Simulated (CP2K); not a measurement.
**SO3 (SMILES O=S(=O)=O) at Pade/SZV-MOLOPT-SR-GTH (core potential)**

Aim: the vertical electron affinity of SO3 at Pade/SZV-MOLOPT-SR-GTH (core potential), from 2 runs. 

The results are computed with CP2K 2026.2.

5 further runs of the same task are left out: 3 that didn't finish, 2 set aside as unsound or not needed.

**What is known from experiment.**

Sulfur trioxide, SO₃, free molecule

The free SO₃ molecule is planar with D₃h symmetry, its three equivalent S–O bonds having strong multiple-bond character and a length of 1.4198 Å from infrared spectroscopy, a compiled value [8]. Removing one oxygen atom to leave SO₂ takes 342.7 kJ/mol in a reference compilation [7]. A static well depth exceeds the zero-kelvin dissociation energy by roughly 14 kJ/mol, the zero-point energy lost when the bond breaks.

For formation of the gas from the elements, reference works give enthalpies of −94.6 kcal/mol at 298.16 K [1], −94.39 kcal/mol at 298.15 K [2] and −395.4 kJ/mol [3]; these agree to within about 1 kJ/mol. The compiled standard molar entropy of the gas is 256.65 J/(mol K) at 298.15 K [4].

The electrons are firmly held, with a compiled first ionisation energy of 12.82 eV [6]. The oxygen atoms are only weakly basic: the compiled proton affinity is 588.3 kJ/mol [5], well below that of water.

The asymmetric stretch ν₃ is represented by an infrared band at 1396 cm⁻¹, assigned to SO₃ in an SO₂-containing mixed ice irradiated with soft X-rays at 50 K [9]. The same table also lists the band for unirradiated ice at 90 K [9], which makes its assignment to an irradiation product uncertain. It belongs in any case to a molecule in ice, and is a poor reference for the free molecule.

Sources

[1] a printed reference work, on thermodynamic properties and molecular dipole moments tables
[2] a printed reference work, on heats and free energies of formation of compounds
[3] a printed reference work, on standard thermodynamic properties of inorganic and organic substances
[4] a printed reference work, on thermochemical data of inorganic oxides and sulfates
[5] a printed reference work, on gas-phase proton affinities of small molecules
[6] a printed reference work, on ionisation energies of gas-phase atoms and small molecules
[7] a printed reference work, on melting points, boiling points and bond dissociation energies
[8] a printed reference work, on gas-phase molecular structures of inorganic molecules
[9] "The effect of broadband soft X-rays in SO2-containing ices: Implication on the photochemistry of ices towards young stellar objects" (2015, arXiv:1509.00237)

This is context; the session makes no direct comparison.

## Step 1: The structure to begin with

SO3 has 4 atoms, charge 0, and is taken as a singlet. SMILES: `O=S(=O)=O`. Geometry: relaxed at PBE0-D4/def2-TZVP.

Bond lengths: O1–S2 1.419 Å, S2–O3 1.419 Å, S2–O4 1.419 Å. Angles: O1–S2–O3 120.0°, O1–S2–O4 120.0°, O3–S2–O4 120.0°.

## Step 2: A single-point energy at Pade/SZV-MOLOPT-SR-GTH (core potential)

qs.inp

```
&GLOBAL
  PROJECT qs
  RUN_TYPE ENERGY
  PRINT_LEVEL MEDIUM
&END GLOBAL

&FORCE_EVAL
  METHOD QUICKSTEP
  &DFT
    BASIS_SET_FILE_NAME BASIS_MOLOPT
    POTENTIAL_FILE_NAME GTH_POTENTIALS
    &QS
      METHOD GPW
      EPS_DEFAULT 1.0E-10
    &END QS
    &MGRID
      CUTOFF 400
      REL_CUTOFF 50
      NGRIDS 4
    &END MGRID
    &POISSON
      PERIODIC NONE
      POISSON_SOLVER WAVELET
    &END POISSON
    &SCF
      SCF_GUESS ATOMIC
      EPS_SCF 1.0E-06
      MAX_SCF 30
      &OT
        MINIMIZER DIIS
        PRECONDITIONER FULL_SINGLE_INVERSE
      &END OT
      &OUTER_SCF
        EPS_SCF 1.0E-06
        MAX_SCF 5
      &END OUTER_SCF
    &END SCF
    &XC
      &XC_FUNCTIONAL PADE
      &END XC_FUNCTIONAL
    &END XC
    &PRINT
      &MOMENTS
        PERIODIC F
        REFERENCE COM
        MAX_MOMENT 1
      &END MOMENTS
      &MO_CUBES
        NLUMO 1
        NHOMO -1
        WRITE_CUBE F
      &END MO_CUBES
      &HIRSHFELD OFF
      &END HIRSHFELD
    &END PRINT
  &END DFT
  &SUBSYS
    &CELL
      ABC 12.4 12.4 12.4
      PERIODIC NONE
    &END CELL
    &COORD
      O      4.984745     5.351535     6.956935
      S      6.106325     6.036115     6.420175
      O      7.415255     5.708465     6.860675
      O      5.918935     7.048465     5.443065
    &END COORD
    &KIND O
      BASIS_SET SZV-MOLOPT-SR-GTH-q6
      POTENTIAL GTH-PADE-q6
    &END KIND
    &KIND S
      BASIS_SET SZV-MOLOPT-SR-GTH-q6
      POTENTIAL GTH-PADE-q6
    &END KIND
  &END SUBSYS
&END FORCE_EVAL
```

Command:

```bash
$ OMP_NUM_THREADS=1 cp2k.psmp -i qs.inp > qs.out 2>&1
```

Output:

```text
CP2K| version string:                                       CP2K version 2026.2
[...]
 GLOBAL| Method name                                                        CP2K
[...]
 GLOBAL| Run type                                                         ENERGY
[...]
 DFT| Spin restricted Kohn-Sham (RKS) calculation                            RKS
 DFT| Multiplicity                                                             1
[...]
 DFT| Charge                                                                   0
[...]
 FUNCTIONAL| PADE:
 QS| Method:                                                                 GPW
[...]
 QS| Density cutoff [a.u.]:                                                200.0
[...]
 QS| Relative density cutoff [a.u.]:                                        25.0
[...]
                             - Atoms:                                          4
[...]
                             - Spherical basis functions:                     16
[...]
 Number of electrons:                                                         24
[...]
     1 OT DIIS     0.80E-01    1.9     0.29654789       -55.9134466714 -5.59E+01
[...]
     5 OT DIIS     0.80E-01    1.4     0.00000072       -57.6386355381 -4.01E-11
  *** SCF run converged in     5 steps ***
[...]
  Overlap energy of the core charge distribution:               0.00000151690977
  Self energy of the core charge distribution:               -147.21538146514629
  Core Hamiltonian energy:                                     42.06206339386158
  Hartree energy:                                              60.20877379329622
  Exchange-correlation energy:                                -12.69409277698138
  Total energy:                                               -57.63863553806010
[...]
                     Mulliken Population Analysis
 #  Atom  Element  Kind  Atomic population                           Net charge
       1     O        1          6.569678                             -0.569678
       2     S        2          4.290946                              1.709054
       3     O        1          6.569693                             -0.569693
       4     O        1          6.569682                             -0.569682
 # Total charge                             24.000000                 -0.000000
[...]
  Dipole moment [Debye]
    X= -0.1513605E-06 Y= -0.1843505E-03 Z= -0.3491424E-03  Total=      0.0003948
[...]
 HOMO - LUMO gap [eV] :    3.938453
 ENERGY| Total FORCE_EVAL ( QS ) energy [hartree]            -57.638635538060100
[...]
```

It took 52 s on 1 thread of Arm Neoverse V1, shared host; peak memory 1.1 GiB.

## Step 3: The doublet anion

job.inp

```
&GLOBAL
    PROJECT_NAME job
    RUN_TYPE ENERGY
    PRINT_LEVEL MEDIUM
&END
&FORCE_EVAL
    METHOD QS
    &DFT
        BASIS_SET_FILE_NAME BASIS_MOLOPT
        POTENTIAL_FILE_NAME GTH_POTENTIALS
        CHARGE -1
        MULTIPLICITY 2
        SPIN_POLARIZED T
        &QS
            METHOD GPW
            EPS_DEFAULT 1.0E-10
        &END
        &MGRID
            CUTOFF 400
            REL_CUTOFF 50
            NGRIDS 4
        &END
        &POISSON
            PERIODIC NONE
            POISSON_SOLVER WAVELET
        &END
        &SCF
            SCF_GUESS ATOMIC
            EPS_SCF 1.0E-06
            MAX_SCF 50
            &OT
                MINIMIZER DIIS
                PRECONDITIONER FULL_ALL
            &END
            &OUTER_SCF
                EPS_SCF 1.0E-06
                MAX_SCF 8
            &END
        &END
        &XC
            &XC_FUNCTIONAL PADE
            &END
        &END
        &PRINT
            &MOMENTS
                PERIODIC F
                REFERENCE COM
                MAX_MOMENT 1
            &END
            &MO_CUBES
                NLUMO 3
                NHOMO -1
                WRITE_CUBE F
            &END
            &HIRSHFELD OFF
            &END
        &END
    &END
    &SUBSYS
        &CELL
            ABC 12.4 12.4 12.4
            PERIODIC NONE
        &END
        &COORD
            SCALED T
            O    0.40199556   0.43157540   0.56104315
            S    0.49244556   0.48678347   0.51775605
            O    0.59800444   0.46036008   0.55328024
            O    0.47733347   0.56842460   0.43895685
        &END
        &KIND O
            BASIS_SET SZV-MOLOPT-SR-GTH-q6
            POTENTIAL GTH-PADE-q6
        &END
        &KIND S
            BASIS_SET SZV-MOLOPT-SR-GTH-q6
            POTENTIAL GTH-PADE-q6
        &END
    &END
&END
```

Command:

```bash
$ OMP_NUM_THREADS=1 cp2k.psmp -i job.inp -o job.out
```

Output:

```text
CP2K| version string:                                       CP2K version 2026.2
[...]
 GLOBAL| Method name                                                        CP2K
[...]
 GLOBAL| Run type                                                         ENERGY
[...]
 DFT| Spin unrestricted (spin-polarized) Kohn-Sham calculation               UKS
 DFT| Multiplicity                                                             2
[...]
 DFT| Charge                                                                  -1
[...]
 FUNCTIONAL| PADE:
 QS| Method:                                                                 GPW
[...]
 QS| Density cutoff [a.u.]:                                                200.0
[...]
 QS| Relative density cutoff [a.u.]:                                        25.0
[...]
                             - Atoms:                                          4
[...]
                             - Spherical basis functions:                     16
[...]
 Number of electrons:                                                         13
[...]
     1 OT DIIS     0.15E+00    2.5     0.17851565       -55.6449379630 -5.56E+01
[...]
    29 OT DIIS     0.15E+00    2.2     0.00000096       -57.5954172481 -9.23E-11
  *** SCF run converged in    29 steps ***
[...]
  Overlap energy of the core charge distribution:               0.00000151690749
  Self energy of the core charge distribution:               -147.21538146514629
  Core Hamiltonian energy:                                     44.46930123312937
  Hartree energy:                                              58.55226908284641
  Exchange-correlation energy:                                -13.40160761584272
  Total energy:                                               -57.59541724810573
[...]
                     Mulliken Population Analysis
 #  Atom  Element  Kind  Atomic population (alpha,beta) Net charge  Spin moment
       1     O        1         3.505198     3.294061    -0.799258     0.211137
       2     S        2         2.484448     2.117772     1.397780     0.366675
       3     O        1         3.505170     3.294093    -0.799263     0.211077
       4     O        1         3.505185     3.294074    -0.799259     0.211111
 # Total charge and spin       13.000000    12.000000    -1.000000     1.000000
[...]
  Dipole moment [Debye]
    X=  0.5865619E-04 Y= -0.9677805E-04 Z= -0.2596503E-03  Total=      0.0002832
[...]
 HOMO - LUMO gap [eV] :    4.718290
 ENERGY| Total FORCE_EVAL ( QS ) energy [hartree]            -57.595417248105733
[...]
```

Run time: 67 s. Hardware: 1 thread of Arm Neoverse V1, shared host; peak memory 1.2 GiB.

## Step 4: Summary of results

Level: Pade/SZV-MOLOPT-SR-GTH (core potential).

```
                                         quantity         value
                        singlet SO3: total energy  -57.63864 Eh
                       singlet SO3: dipole moment        0.00 D
                         singlet SO3: HOMO energy      -7.79 eV
                         singlet SO3: LUMO energy      -3.85 eV
                       singlet SO3: HOMO–LUMO gap       3.94 eV
                      doublet anion: total energy  -57.59542 Eh
doublet anion: HOMO energy (highest over α and β)       6.22 eV
 doublet anion: LUMO energy (lowest over α and β)       7.05 eV
                              doublet anion: ⟨S²⟩         0.750
vertical electron affinity (to the doublet anion)     -1.176 eV
```

In words: The anion lies 1.18 eV (27 kcal/mol) above the neutral: the electron isn't bound at this level, and such a value depends on the basis. Without diffuse functions anions come out too high. In a minimal basis such a difference can be off by several eV, whatever the method. The HOMO (doublet anion) lies at positive energy, 6.22 eV; only total energies tell whether the electron is bound.
